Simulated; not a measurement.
# Sn: pulling the crystal apart, part 3 of 3

This session takes Sn and sets out to relax the cell and open the crystal across a (0 0 1) plane.

DFT r2SCAN, scalar-relativistic, plane waves, PAW. The steps go on from the part before.

## (4) The undisturbed cell

The input, input.yaml:

```yaml
crystal:
  lattice:
    - [-3.2831000386, -3.2831000386, 0.0]
    - [3.2831000386, -3.2831000386, 0.0]
    - [0.0, 0.0, 13.1324001545]
  atoms:
    - { symbol: Sn, position: [0.0, 0.0, 0.25] }
    - { symbol: Sn, position: [0.5, 0.5, 0.5] }
    - { symbol: Sn, position: [0.0, 0.0, 0.75] }
    - { symbol: Sn, position: [0.5, 0.5, 0.0] }
    - { symbol: Sn, position: [0.5, 0.0, 0.375] }
    - { symbol: Sn, position: [0.0, 0.5, 0.625] }
    - { symbol: Sn, position: [0.5, 0.0, 0.875] }
    - { symbol: Sn, position: [0.0, 0.5, 0.125] }
basis:
  ecutwfc: 500
kpoints:
  mp_grid: { grid: [13, 13, 5] }
hamiltonian:
  xc: r2scan
scf:
  occupations: { method: gaussian, width: 0.15 }
output:
  forces: true
  stress: true
  eigenvalues: true
```

On the command line:

```
$ dft run input.yaml --threads 2 --pin off --max-ram 5120MiB --backend cpu --events-out ev --progress --plain --runs-dir out
```

What it wrote:

```text
Warning: RAYON_NUM_THREADS=2 ignored (pool sized by the plan → 2); use --threads N
Engine: dft, x86_64-unknown-linux-gnu
Pseudopotentials: kind: paw
Pseudopotential: Sn, paw, valence charge 14, recommended cutoff 500 eV (meta_gga), Sn.paw
Functional definition: r2SCAN
  parameter k0 = 0.174
  parameter k1 = 0.065
  parameter a1 = 4.9479
  exchange = r2scan_x(k0 = k0, k1 = k1, a1 = a1)
  correlation = r2scan_c
Crystal: 8 atoms, lattice volume = 283.102 Å³
Basis set: ecut = 500 eV, 7203 PW (Γ), exchange–correlation on 144×144×384 points (64 copies of the dense FFT grid, shifted against one another)
Bands: 68, of which v1, the nominal top of the filled ones, is band 56 counted from 1 (55 counted from 0)
Symmetry: 64 space group operations
Space group: Fd-3m (ITA 227), of the structure as read, at distance tolerance 6.6e-5 Å
k-points: 84 of 845
Non-local potential: Sn, projectors of the file, l = 0: 2, l = 1: 2, l = 2: 2, l = 3: 2
PAW form: soft (Blöchl's): semilocal exchange-correlation on the pseudo side does not see the compensation charge
PAW frozen core: Sn, regenerated for the run's functional (the file was generated under x = pbe(κ = 0.804, μ = 0.2195149727645171), c = pbe(β = 0.06672455060314922))
PAW one-centre angular grid: Sn, 590 points (default); XC on 249 of its mesh's 2787 points in the sphere
Initial density: superposition of atomic densities (neutral atoms: chi_scale 0, normalization atom), corrected by the library's trained network
Initial wavefunctions: pseudopotential atomic-orbital guess
Functional: x = r2scan, c = r2scan; τ floored in thin density (d = 2e-4 eV/Å³)
SCF iter   1: F=—  HF=-48309.091514 eV  |F-HF|=—  |Δ(HF+E_count)|=         —  Δρ=4.62e-3  dr2=2.58e-2  dr2_τ=1.81e-2  ethr=1.77e-3  ⟨swp⟩=6.8  Hψ=24852  notcnv=0
preconditioner: auto → Kerker (q_TF=auto, 2.338 Å⁻¹)  [metal: Δε(μ)=0.089 eV  Ē_g=20.179 eV  σ=0.150 eV  W_gap=0.31  n_scr=56 (ndim 8)  ℏωp=23.4 eV  f_vac=0.106  D(μ)=0.28/eV (n_scr^D=0)]
SCF iter   2: F=—  HF=-48309.125587 eV  |F-HF|=—  |Δ(HF+E_count)|=   3.41e-2  Δρ=2.51e-3  dr2=8.46e-3  dr2_τ=1.11e-4  ethr=2.30e-5  ⟨swp⟩=2.0  Hψ=10670  notcnv=0  defer=1
SCF iter   3: F=—  HF=-48309.125381 eV  |F-HF|=—  |Δ(HF+E_count)|=   2.06e-4  Δρ=3.85e-4  dr2=5.62e-4  dr2_τ=5.40e-6  ethr=7.55e-6  ⟨swp⟩=1.0  Hψ=5280  notcnv=0  defer=1
SCF iter   4: F=—  HF=-48309.125460 eV  |F-HF|=—  |Δ(HF+E_count)|=   7.84e-5  Δρ=1.54e-4  dr2=1.63e-4  dr2_τ=8.42e-7  ethr=5.02e-7  ⟨swp⟩=2.1  Hψ=6129  notcnv=0  defer=1
SCF iter   5: F=—  HF=-48309.125447 eV  |F-HF|=—  |Δ(HF+E_count)|=   1.25e-5  Δρ=3.77e-5  dr2=6.10e-6  dr2_τ=6.84e-8  ethr=1.45e-7  ⟨swp⟩=3.0  Hψ=10055  notcnv=0  defer=1
SCF iter   6: F=—  HF=-48309.125454 eV  |F-HF|=—  |Δ(HF+E_count)|=   6.32e-6  Δρ=1.16e-5  dr2=4.31e-7  dr2_τ=6.28e-9  ethr=5.44e-9  ⟨swp⟩=2.0  Hψ=6628  notcnv=0  defer=1
SCF iter   7: F=-48309.125454 eV  HF=-48309.125454 eV  |F-HF|=1.26e-8  |Δ(HF+E_count)|=   3.41e-7  Δρ=2.42e-6  dr2=1.11e-8  dr2_τ=2.36e-10  ethr=8.93e-11  ⟨swp⟩=11.0  Hψ=27138  notcnv=0
SCF 1 converged in 7 iterations: F = -48309.125454 eV  dr2 = 1.11e-8
SCF converged after 7 iterations
Free energy (F): -48309.125454 eV
Harris-Foulkes:  -48309.125454 eV  (|F-HF|=1.26e-8)
Internal energy: -48309.122655 eV  (E = F + TS)
E sigma→0 (E₀):  -48309.124054 eV
Entropy (-TS):   -0.002799 eV (-0.350 meV/atom)
Fermi energy:    7.349087 eV
--- Per-component energies (eV) ---
  E_band       = -1111.178413
  E_kinetic    = 1492.970404
  E_local      = -9379.985067  (includes V_loc(G=0)·N_el)
  E_nonlocal   = -259.637895
  E_hartree    = 5372.784052
  E_xc         = -2991.081457
  E_vxc        = -828.868249  (∫ρ·V_xc dr)
  E_paw        = -33288.488856  (= ΣΔE_a)
  E_vpaw       = -2934.390807  (= ΣTr[D̂ρ^β])
  E_aug_tail   = -0.000003  (compensation charges beyond the density's cutoff)
  E_vtau       = 53.160287  (kinetic-family band-sum trace: ∫τ·v_τ [+ j·A + Jᵃ·Aᵃ] dr)
  E_ewald      = -9261.566393
  E_core_change = 5.882559  (= ΣΔE_core)
  E_smearing   = -0.002799  (= −TS)
  E_closure    = 0.000000  (closes the sum)
  Σ components = -48309.125454   (vs F -48309.125454, Δ=0.00e0)
--- Forces (eV/Å), atoms counted from 1 ---
  atom   1  Sn     0.00000000    -0.00000000    -0.00000000
  atom   2  Sn     0.00000000     0.00000000     0.00000000
  atom   3  Sn    -0.00000000    -0.00000000     0.00000000
  atom   4  Sn     0.00000000     0.00000000     0.00000000
  atom   5  Sn     0.00000000     0.00000000    -0.00000000
  atom   6  Sn     0.00000000     0.00000000     0.00000000
  atom   7  Sn     0.00000000     0.00000000    -0.00000000
  atom   8  Sn    -0.00000000    -0.00000000     0.00000000
  max |Σ_I F_I| component: 3.30e-17 eV/Å
--- Stress (GPa, compression-positive) ---
        0.010623      -0.000000      -0.000000
       -0.000000       0.010623      -0.000000
        0.000000       0.000000       0.006847
  P = ⅓ Tr σ = 0.0094 GPa (0.094 kbar)
--- Band table (eV; the first three rows and the last of 84) ---
  k-point 0: bands = ["-15.1268", "-15.1268", "-15.1039", "-15.1039", "-15.1039", "-15.1039", "-15.0796", "-15.0796", "-15.0771", "-15.0771", "-15.0770", "-15.0181", "-15.0180", "-14.9957", "-14.9957", "-14.9719", "-14.9719", "-14.9258", "-14.9258", "-14.8619", "-14.8619", "-14.8449", "-14.8449", "-14.7826", "-14.7826", "-14.7540", "-14.7540", "-14.7217", "-14.7217", "-14.7216", "-14.7099", "-14.7099", "-14.6911", "-14.6911", "-14.6828", "-14.6828", "-14.6828", "-14.6828", "-14.6476", "-14.6476", "-3.5749", "-2.7569", "-2.7569", "-0.4188", "-0.4188", "3.0288", "3.0288", "4.7584", "4.7584", "5.6332", "5.6332", "5.6332", "5.6332", "6.7015", "7.3231", "7.3231", "7.3231", "8.2743", "8.2743", "8.4108", "8.4108", "9.5371", "9.5371", "9.5372", "9.5991", "9.5991", "12.2481", "12.2481"]
  k-point 1: bands = ["-15.1257", "-15.1257", "-15.1113", "-15.1113", "-15.0961", "-15.0961", "-15.0843", "-15.0790", "-15.0785", "-15.0785", "-15.0708", "-15.0199", "-15.0161", "-15.0124", "-14.9879", "-14.9685", "-14.9532", "-14.9527", "-14.8974", "-14.8860", "-14.8765", "-14.8378", "-14.8142", "-14.8099", "-14.7720", "-14.7574", "-14.7386", "-14.7361", "-14.7197", "-14.7197", "-14.7117", "-14.7013", "-14.6999", "-14.6943", "-14.6943", "-14.6857", "-14.6716", "-14.6716", "-14.6492", "-14.6492", "-3.5418", "-3.0494", "-2.4026", "-0.9932", "0.2010", "2.2803", "3.7965", "4.7945", "4.7945", "5.3257", "5.3257", "5.9950", "5.9950", "6.1468", "7.1668", "7.1668", "7.8628", "8.1522", "8.2395", "8.4709", "8.6419", "9.3700", "9.4401", "9.5710", "9.7357", "9.7357", "11.5268", "11.5268"]
  k-point 2: bands = ["-15.1226", "-15.1226", "-15.1177", "-15.1177", "-15.0887", "-15.0887", "-15.0851", "-15.0828", "-15.0826", "-15.0826", "-15.0578", "-15.0408", "-15.0103", "-15.0008", "-14.9975", "-14.9770", "-14.9391", "-14.9323", "-14.9097", "-14.9082", "-14.8681", "-14.8387", "-14.8145", "-14.7924", "-14.7852", "-14.7589", "-14.7350", "-14.7262", "-14.7172", "-14.7161", "-14.7139", "-14.7139", "-14.7051", "-14.7051", "-14.6903", "-14.6855", "-14.6617", "-14.6617", "-14.6541", "-14.6541", "-3.4428", "-3.2784", "-1.9887", "-1.5178", "0.8610", "1.5560", "4.5784", "4.9024", "4.9024", "5.0805", "5.0805", "5.3679", "6.3970", "6.3970", "6.8102", "6.8102", "8.1064", "8.1364", "8.5796", "8.7351", "8.9164", "9.0492", "9.1965", "9.2027", "10.2185", "10.2185", "10.8392", "10.8392"]
  k-point 83: bands = ["-15.1427", "-15.1386", "-15.1378", "-15.1371", "-15.1341", "-15.1329", "-15.1325", "-15.1296", "-14.9971", "-14.9887", "-14.9802", "-14.9766", "-14.9653", "-14.9592", "-14.9458", "-14.9436", "-14.8835", "-14.8817", "-14.8705", "-14.8665", "-14.8599", "-14.8599", "-14.8468", "-14.8446", "-14.8300", "-14.8283", "-14.8174", "-14.8112", "-14.7994", "-14.7960", "-14.7888", "-14.7801", "-14.6447", "-14.6420", "-14.6417", "-14.6402", "-14.6374", "-14.6365", "-14.6360", "-14.6316", "-0.8205", "-0.7712", "-0.5500", "-0.5073", "-0.2887", "-0.2134", "0.0208", "0.0418", "4.1469", "4.3064", "4.3226", "4.4949", "4.5163", "4.6140", "4.6303", "4.7535", "8.5820", "8.7919", "8.9767", "9.1020", "9.2624", "9.4458", "9.5790", "9.9675", "12.6818", "13.1799", "13.1907", "13.6672"]
```

Wall time 2.7 min (2 threads of Intel Xeon at 2.50GHz (Skylake/Cascade Lake), shared host); peak memory 1.9 GiB.

The cell is repeated 4 times, 8 atoms in all. Reference values: F = -48309.1255 eV; pressure 0.01 GPa; largest force 0.000 eV/Å; gap on the mesh none (metal).

## (5) Variant: mp_grid.grid [9, 9, 3], lower_state_search light, spin_polarized true

input.yaml: that of step 4 with these lines changed.

```diff
@@ -17,3 +17,3 @@
 kpoints:
-  mp_grid: { grid: [13, 13, 5] }
+  mp_grid: { grid: [9, 9, 3] }
 hamiltonian:
@@ -22,5 +22,8 @@
   occupations: { method: gaussian, width: 0.15 }
+  lower_state_search: light
 output:
   forces: true
+  eigenvalues: true
   stress: true
-  eigenvalues: true
+magnetization:
+  spin_polarized: true
```

On the command line:

```
$ dft run input.yaml --threads 2 --pin off --max-ram 5120MiB --backend cpu --events-out ev --progress --plain --runs-dir out
```

What it wrote, cut to the lines that bear on the results:

```text
Warning: RAYON_NUM_THREADS=2 ignored (pool sized by the plan → 2); use --threads N
[...]
Pseudopotentials: kind: paw
Pseudopotential: Sn, paw, valence charge 14, recommended cutoff 500 eV (meta_gga), Sn.paw
Functional definition: r2SCAN
[...]
Crystal: 8 atoms, lattice volume = 283.102 Å³
Basis set: ecut = 500 eV, 7203 PW (Γ), exchange–correlation on 144×144×384 points (64 copies of the dense FFT grid, shifted against one another)
[...]
  atom   5  Sn    -0.00000000    -0.00000000     0.00000000
  atom   6  Sn     0.00000000    -0.00000000    -0.00000000
  atom   7  Sn     0.00000000     0.00000000     0.00000000
  atom   8  Sn    -0.00000000     0.00000000     0.00000000
[...]
--- Stress (GPa, compression-positive) ---
        0.024097      -0.000000      -0.000000
       -0.000000       0.024097      -0.000000
        0.000000      -0.000000      -0.008230
  P = ⅓ Tr σ = 0.0133 GPa (0.133 kbar)
--- Band table (eV; the first three rows and the last of 60) ---
[...]
```

Run time: 1.8 min. Hardware: 2 threads of Intel Xeon at 2.50GHz (Skylake/Cascade Lake), shared host; peak memory 1.6 GiB.

| run | ending | energy change | pressure (GPa) | gap (eV) | force (eV/Å) | cycles | time |
| --- | --- | --- | --- | --- | --- | --- | --- |
| step 4 | converged | 0 | 0.0 | 0.00 | 0.00 | 7 | 2.7 min |
| variant | converged | +0.6 meV/atom | 0.0 | 0.00 | 0.00 | 9 | 1.8 min |

Changing the k-point mesh, search for lower states and spin polarisation moves the energy by +0.6 meV/atom. The moments died out, so spin adds nothing to this shift. Cost: 9 SCF cycles against 7, 1.8 min against 2.7 min.

## (6) Next: pulling the crystal apart

The cut lies on the cell's a–b face, a (0 0 1) plane of area 21.56 Å², between layers 1.64 Å apart (Sn below, Sn above); the cell is 13.1 Å thick. Vector c is lengthened by d along the normal with the atoms' Cartesian places fixed: one unrelaxed cut per cell.

## (7) Point d = 1.00 Å

The input, input.yaml:

```yaml
crystal:
  lattice:
    - [-3.2831000386, -3.2831000386, 0.0]
    - [3.2831000386, -3.2831000386, 0.0]
    - [0.0, 0.0, 14.1324001545]
  atoms:
    - { symbol: Sn, position: [0.0, 0.0, 0.1742326146] }
    - { symbol: Sn, position: [0.5, 0.5, 0.4065427673] }
    - { symbol: Sn, position: [0.0, 0.0, 0.6388529201] }
    - { symbol: Sn, position: [0.5, 0.5, 0.8711630728] }
    - { symbol: Sn, position: [0.5, 0.0, 0.2903876909] }
    - { symbol: Sn, position: [0.0, 0.5, 0.5226978437] }
    - { symbol: Sn, position: [0.5, 0.0, 0.7550079964] }
    - { symbol: Sn, position: [0.0, 0.5, 0.0580775382] }
basis:
  ecutwfc: 500
kpoints:
  mp_grid: { grid: [13, 13, 5] }
hamiltonian:
  xc: r2scan
scf:
  occupations: { method: gaussian, width: 0.15 }
output:
  forces: true
  stress: true
  eigenvalues: true
```

On the command line:

```
$ dft run input.yaml --threads 2 --pin off --max-ram 5120MiB --backend cpu --events-out ev --progress --plain --runs-dir out
```

What it wrote, cut to the lines that bear on the results:

```text
Warning: RAYON_NUM_THREADS=2 ignored (pool sized by the plan → 2); use --threads N
[...]
Pseudopotentials: kind: paw
Pseudopotential: Sn, paw, valence charge 14, recommended cutoff 500 eV (meta_gga), Sn.paw
Functional definition: r2SCAN
[...]
Crystal: 8 atoms, lattice volume = 304.659 Å³
Basis set: ecut = 500 eV, 7695 PW (Γ), exchange–correlation on 144×144×432 points (64 copies of the dense FFT grid, shifted against one another)
[...]
  atom   5  Sn     0.00000000     0.00000000     0.09701308
  atom   6  Sn     0.00000000     0.00000000     0.00682758
  atom   7  Sn     0.00000000     0.00000000     0.14913286
  atom   8  Sn     0.00000000     0.00000000    -1.60928427
[...]
--- Stress (GPa, compression-positive) ---
       -0.257402      -0.706271       0.000000
       -0.706271      -0.257402       0.000000
        0.000000       0.000000      -1.831284
  P = ⅓ Tr σ = -0.7820 GPa (-7.820 kbar)
--- Band table (eV; the first three rows and the last of 147) ---
[...]
```

It took 5.9 min on 2 threads of Intel Xeon at 2.50GHz (Skylake/Cascade Lake), shared host; peak memory 2.8 GiB.

## (8) At d = 3.00 Å

The input, input.yaml:

```yaml
crystal:
  lattice:
    - [-3.2831000386, -3.2831000386, 0.0]
    - [3.2831000386, -3.2831000386, 0.0]
    - [0.0, 0.0, 16.1324001545]
  atoms:
    - { symbol: Sn, position: [0.0, 0.0, 0.1526322807] }
    - { symbol: Sn, position: [0.5, 0.5, 0.3561419883] }
    - { symbol: Sn, position: [0.0, 0.0, 0.559651696] }
    - { symbol: Sn, position: [0.5, 0.5, 0.7631614036] }
    - { symbol: Sn, position: [0.5, 0.0, 0.2543871345] }
    - { symbol: Sn, position: [0.0, 0.5, 0.4578968421] }
    - { symbol: Sn, position: [0.5, 0.0, 0.6614065498] }
    - { symbol: Sn, position: [0.0, 0.5, 0.0508774269] }
basis:
  ecutwfc: 500
kpoints:
  mp_grid: { grid: [13, 13, 5] }
hamiltonian:
  xc: r2scan
scf:
  occupations: { method: gaussian, width: 0.15 }
output:
  forces: true
  stress: true
  eigenvalues: true
```

On the command line:

```
$ dft run input.yaml --threads 2 --pin off --max-ram 5120MiB --backend cpu --events-out ev --progress --plain --runs-dir out
```

What it wrote, cut to the lines that bear on the results:

```text
Warning: RAYON_NUM_THREADS=2 ignored (pool sized by the plan → 2); use --threads N
[...]
Pseudopotentials: kind: paw
Pseudopotential: Sn, paw, valence charge 14, recommended cutoff 500 eV (meta_gga), Sn.paw
Functional definition: r2SCAN
[...]
Crystal: 8 atoms, lattice volume = 347.774 Å³
Basis set: ecut = 500 eV, 8791 PW (Γ), exchange–correlation on 144×144×480 points (64 copies of the dense FFT grid, shifted against one another)
[...]
  atom   5  Sn     0.00000000     0.00000000     0.06723127
  atom   6  Sn     0.00000000     0.00000000    -0.00240167
  atom   7  Sn     0.00000000     0.00000000    -0.10446710
  atom   8  Sn     0.00000000     0.00000000    -0.34074239
[...]
--- Stress (GPa, compression-positive) ---
       -0.397120      -0.401622       0.000000
       -0.401622      -0.397120       0.000000
        0.000000       0.000000       0.193493
  P = ⅓ Tr σ = -0.2002 GPa (-2.002 kbar)
--- Band table (eV; the first three rows and the last of 147) ---
[...]
```

It took 6.6 min on 2 threads of Intel Xeon at 2.50GHz (Skylake/Cascade Lake), shared host; peak memory 3.1 GiB.

## (9) At d = 0.50 Å

The input, input.yaml:

```yaml
crystal:
  lattice:
    - [-3.2831000386, -3.2831000386, 0.0]
    - [3.2831000386, -3.2831000386, 0.0]
    - [0.0, 0.0, 13.6324001545]
  atoms:
    - { symbol: Sn, position: [0.0, 0.0, 0.1806230012] }
    - { symbol: Sn, position: [0.5, 0.5, 0.4214536694] }
    - { symbol: Sn, position: [0.0, 0.0, 0.6622843376] }
    - { symbol: Sn, position: [0.5, 0.5, 0.9031150058] }
    - { symbol: Sn, position: [0.5, 0.0, 0.3010383353] }
    - { symbol: Sn, position: [0.0, 0.5, 0.5418690035] }
    - { symbol: Sn, position: [0.5, 0.0, 0.7826996717] }
    - { symbol: Sn, position: [0.0, 0.5, 0.0602076671] }
basis:
  ecutwfc: 500
kpoints:
  mp_grid: { grid: [13, 13, 5] }
hamiltonian:
  xc: r2scan
scf:
  occupations: { method: gaussian, width: 0.15 }
output:
  forces: true
  stress: true
  eigenvalues: true
```

On the command line:

```
$ dft run input.yaml --threads 2 --pin off --max-ram 5120MiB --backend cpu --events-out ev --progress --plain --runs-dir out
```

What it wrote, cut to the lines that bear on the results:

```text
Warning: RAYON_NUM_THREADS=2 ignored (pool sized by the plan → 2); use --threads N
[...]
Pseudopotentials: kind: paw
Pseudopotential: Sn, paw, valence charge 14, recommended cutoff 500 eV (meta_gga), Sn.paw
Functional definition: r2SCAN
[...]
Crystal: 8 atoms, lattice volume = 293.880 Å³
Basis set: ecut = 500 eV, 7477 PW (Γ), exchange–correlation on 144×144×400 points (64 copies of the dense FFT grid, shifted against one another)
[...]
  atom   5  Sn     0.00000000     0.00000000     0.05086522
  atom   6  Sn     0.00000000     0.00000000     0.01679181
  atom   7  Sn     0.00000000     0.00000000     0.17090119
  atom   8  Sn     0.00000000     0.00000000    -1.52432426
[...]
--- Stress (GPa, compression-positive) ---
       -0.414521      -0.561226       0.000000
       -0.561226      -0.414521       0.000000
        0.000000       0.000000      -1.922266
  P = ⅓ Tr σ = -0.9171 GPa (-9.171 kbar)
--- Band table (eV; the first three rows and the last of 147) ---
[...]
```

It took 5.5 min on 2 threads of Intel Xeon at 2.50GHz (Skylake/Cascade Lake), shared host; peak memory 2.7 GiB.

## (10) All points together

Collected from the runs (energy zero: the undisturbed cell):

| d (Å) | energy (J/m²) | traction (GPa) |
| --- | --- | --- |
| 0.00 | 0.00 | 0.0 |
| 0.50 | 0.36 | 12.1 |
| 1.00 | 0.99 | 12.0 |
| 3.00 | 2.04 | 1.1 |

## (11) Summary of results

This closing draws on all 3 parts. Changes of volume or cell count from the first structure of part 1.

| quantity | value |
| --- | --- |
| relaxed cell (conventional) | a = 6.566 Å, b = 6.566 Å, c = 6.566 Å, α = 90.00°, β = 90.00°, γ = 90.00° |
| space group (0.01 Å) | Fd-3m (No. 227) |
| volume | 35.39 Å³/atom |
| energy at d = 3.00 Å | 2.04 J/m² |
| largest traction sampled | 12.1 GPa at d = 0.50 Å |
| step 5, run with mp_grid.grid [9, 9, 3], lower_state_search light, spin_polarized true (against step 4) | +0.6 meV/atom |

What this shows: The relaxed volume is 3.5 % larger than at the start. Measured lattice constant a of Sn: 6.489 Å (quoted in “Unusual Valence State in the Antiperovskites Sr3SnO and Sr3PbO Revealed by X-ray Photoelectron Spectroscopy”, 2019, arxiv:1909.12270). This calculation gives 6.566 Å (+1.2 %). That is the cell relaxed with r2SCAN, without thermal expansion or zero-point motion. At the widest gap sampled, 3.00 Å, the traction is still 1.1 GPa, so 2.04 J/m² is not yet the full work of separation. 
